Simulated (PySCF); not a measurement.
# H2Se (hydrogen selenide): PBE0/def2-TZVPPD

What is the vertical ionisation energy of H2Se (hydrogen selenide) at PBE0/def2-TZVPPD? Input form: a Python script.

The calculation is run with PySCF 2.14.0.

4 further runs of the same task are left out: 4 set aside as unsound or not needed. Runs told in other sessions of the task aren't counted.

**What is known from experiment.**

All values here are for gaseous H₂Se and are taken from reference works.

Infrared spectroscopy gives the three fundamentals of the ground state, X ¹A₁: the symmetric stretch ν₁ at 2344.5 cm⁻¹, the bend ν₂ at 1034.2 cm⁻¹ and the antisymmetric stretch ν₃ at 2357.8 cm⁻¹ [1]. The two stretches are thus only 13.3 cm⁻¹ apart. These are observed transitions, not harmonic wavenumbers. Anharmonicity places the stretches roughly 90 cm⁻¹, and the bend roughly 20 cm⁻¹, below the harmonic values that a static calculation yields.

Infrared and microwave spectroscopy together give the ground-state rotational constants A₀ = 8.1703 cm⁻¹, B₀ = 7.7272 cm⁻¹ and C₀ = 3.9013 cm⁻¹ [1]. They are averaged over the zero-point vibration, which makes C₀ slightly smaller than the constant of the equilibrium geometry. The same techniques give a ground-state H–Se–H angle of 91° [1].

Other compiled structural data agree closely with this angle, at 91.0° [3] and 90.6° [5]. The Se–H bond length is listed as 1.46 Å [3] and as 1.47 Å [4]; the longer figure is an old one, and the usual length is 1.46 Å. The compiled angles and lengths describe the geometry well enough for a general check, but they are not a fine test of a calculated structure.

Ultraviolet absorption shows a diffuse A–X band with its maximum at 1970 Å [1], or about 6.3 eV. This is the position of greatest absorption, not the origin of the electronic transition. Rydberg series in the ultraviolet converge to a first ionisation potential of 9.881 eV [1]. Another compiled value for the first ionisation energy is 9.892 ± 0.005 eV [2], higher by 0.011 eV, or about twice the quoted uncertainty.

For the electric dipole moment, a compiled value of 0.4 D [3] is old and coarse. It is well below the usual value of about 0.63 D and is a poor reference for a calculated moment.

Sources

[1] a printed reference work, on molecular constants of electronic states of triatomic hydrides
[2] a printed reference work, on ionisation energies of gas-phase atoms and small molecules
[3] a printed reference work, on dipole moments and bond data of small molecules
[4] a printed reference work, on XH stretching frequencies of simple hydrides
[5] a printed reference work, on bond lengths and angles of gas-phase molecules

This is context; the session makes no direct comparison.

## Step 1: The structure to begin with

H2Se has 3 atoms, charge 0, and is taken as a singlet. SMILES: `[SeH2]`. Geometry: a GFN2-xTB relaxation, a rough one for these elements and not checked as a minimum.

Bond lengths: Se1–H2 1.438 Å, Se1–H3 1.438 Å. Angles: H2–Se1–H3 91.2°.

## Step 2: The energy at PBE0/def2-TZVPPD

File input.py:

```python
# [SeH2]
from pyscf import gto, dft

molecule = gto.Mole()
molecule.atom = '''
Se     1.039179    -0.509149     0.519335
H      0.083998     2.023160     0.266489
H     -1.123178    -1.514030    -0.785805
'''
molecule.charge = 0
molecule.max_memory = 1860
molecule.basis = 'def2-tzvppd'
molecule.verbose = 3
molecule.unit = 'bohr'
molecule.build()

myscf = dft.RKS(molecule, xc='pbe0')
myscf.grids.level = 5
myscf.conv_tol = 1e-10
myscf.kernel()
if not myscf.converged:
    myscf = myscf.newton().run(myscf.mo_coeff, myscf.mo_occ)

e_tot = myscf.e_tot
print(f'total energy: {e_tot:.8f} hartree')
```

On the command line:

```console
$ OMP_NUM_THREADS=1 python input.py
```

Standard output:

```text
converged SCF energy = -2402.46295661499
total energy: -2402.46295661 hartree
```

Run time: 6.6 s. Hardware: 1 thread of Arm Neoverse V1, shared host; peak memory 0.42 GiB.

## Step 3: The doublet cation at the same level

File input.py:

```python
from pyscf import gto, dft

mol = gto.M(
    atom=[
    ('Se', (0.549910, -0.269430, 0.274820)),
    ('H', (0.044450, 1.070610, 0.141020)),
    ('H', (-0.594360, -0.801190, -0.415830)),
],
    verbose=4,
    max_memory=1860,
    basis='def2-tzvppd',
    charge=1,
    spin=1,
)

myscf = dft.UKS(mol, xc='pbe0')
myscf.grids.level = 5
myscf.conv_tol = 1e-10
myscf.kernel()
if not myscf.converged:
    myscf = myscf.newton().run(myscf.mo_coeff, myscf.mo_occ)

e_tot = myscf.e_tot
print(f'total energy: {e_tot:.8f} hartree')
```

On the command line:

```console
$ OMP_NUM_THREADS=1 python input.py
```

Standard output:

```text
PySCF version 2.14.0

[INPUT] num. atoms = 3
[INPUT] num. electrons = 35
[INPUT] charge = 1
[INPUT] spin (= nelec alpha-beta = 2S) = 1
[INPUT] symmetry False subgroup None
[INPUT] Mole.unit = angstrom
[INPUT] Symbol           X                Y                Z      unit          X                Y                Z       unit  Magmom
[INPUT]  1 Se     0.549910000000  -0.269430000000   0.274820000000 AA    1.039179293160  -0.509148909742   0.519334533553 Bohr   0.0
[INPUT]  2 H      0.044450000000   1.070610000000   0.141020000000 AA    0.083998326237   2.023159686221   0.266489178086 Bohr   0.0
[INPUT]  3 H     -0.594360000000  -0.801190000000  -0.415830000000 AA   -1.123177619396  -1.514029673740  -0.785804814378 Bohr   0.0

nuclear repulsion = 25.2735687784135
number of shells = 33
number of NR pGTOs = 150
number of NR cGTOs = 91
basis = def2-tzvppd
ecp = {}

******** <class 'pyscf.dft.uks.UKS'> ********
method = UKS
initial guess = minao
damping factor = 0
level_shift factor = 0
DIIS = <class 'pyscf.scf.diis.CDIIS'>
diis_start_cycle = 1
diis_space = 8
diis_damp = 0
SCF conv_tol = 1e-10
SCF conv_tol_grad = None
SCF max_cycles = 50
direct_scf = True
direct_scf_tol = 1e-13
number electrons alpha = 18  beta = 17
XC library pyscf.dft.libxc version 7.0.0
    S. Lehtola, C. Steigemann, M. J.T. Oliveira, and M. A.L. Marques.,  SoftwareX 7, 1–5 (2018)
XC functionals = pbe0
radial grids:
    Treutler-Ahlrichs [JCP 102, 346 (1995); DOI:10.1063/1.469408] (M4) radial grids

becke partition: Becke, JCP 88, 2547 (1988); DOI:10.1063/1.454033
pruning grids: <function nwchem_prune>
grids dens level: 5
symmetrized grids: False
atomic radii adjust function: <function treutler_atomic_radii_adjust>
small_rho_cutoff = 0
Set gradient conv threshold to 1e-05
tot grids = 91816
init E= -2401.5335776533
[... the frontier-level lines of each cycle are left out ...]


cycle= 1 E= -2402.07017054545  delta_E= -0.537  |g|= 0.301  |ddm|= 0.963
cycle= 2 E= -2402.08921011276  delta_E= -0.019  |g|= 0.275  |ddm|= 0.392
cycle= 3 E= -2402.10214389618  delta_E= -0.0129  |g|= 0.0157  |ddm|= 0.157
cycle= 4 E= -2402.10229451742  delta_E= -0.000151  |g|= 0.0053  |ddm|= 0.0257
cycle= 5 E= -2402.10231287065  delta_E= -1.84e-05  |g|= 0.00172  |ddm|= 0.00613
cycle= 6 E= -2402.10231507489  delta_E= -2.2e-06  |g|= 0.000522  |ddm|= 0.00241
cycle= 7 E= -2402.10231537012  delta_E= -2.95e-07  |g|= 0.00013  |ddm|= 0.000856
cycle= 8 E= -2402.10231540434  delta_E= -3.42e-08  |g|= 2.95e-05  |ddm|= 0.000354
cycle= 9 E= -2402.10231540631  delta_E= -1.96e-09  |g|= 3.52e-06  |ddm|= 9.45e-05
cycle= 10 E= -2402.10231540632  delta_E= -1.36e-11  |g|= 5.42e-07  |ddm|= 1.09e-05
Extra cycle  E= -2402.10231540632  delta_E= 4.55e-12  |g|= 1.94e-07  |ddm|= 8.11e-07
converged SCF energy = -2402.10231540632  <S^2> = 0.7545794  2S+1 = 2.0045742
total energy: -2402.10231541 hartree
```

It took 12 s on 1 thread of Arm Neoverse V1, shared host; peak memory 0.44 GiB.

## Step 4: Outcome

Level: PBE0/def2-TZVPPD.

| quantity | value |
| --- | --- |
| singlet H2Se: total energy | -2402.46296 Eh |
| singlet H2Se: dipole moment | 0.74 D |
| singlet H2Se: HOMO energy | -7.15 eV |
| singlet H2Se: LUMO energy | -0.08 eV |
| singlet H2Se: HOMO–LUMO gap | 7.07 eV |
| doublet cation: total energy | -2402.10232 Eh |
| doublet cation: HOMO energy (highest over α and β) | -16.94 eV |
| doublet cation: LUMO energy (lowest over α and β) | -12.46 eV |
| doublet cation: ⟨S²⟩ | 0.755 |
| vertical ionisation energy (to the doublet cation) | 9.814 eV |

In words: The vertical ionisation energy comes to 9.81 eV (226 kcal/mol). −ε(HOMO) before ionisation, 7.15 eV, is 2.66 eV below this ionisation energy. Mulliken charges (singlet H2Se) run from -0.17 on Se1 to +0.08 on H2; in a basis this large or diffuse they mean little. Mulliken charges (doublet cation) run from +0.22 on H2 to +0.57 on Se1; in a basis this large or diffuse they mean little.
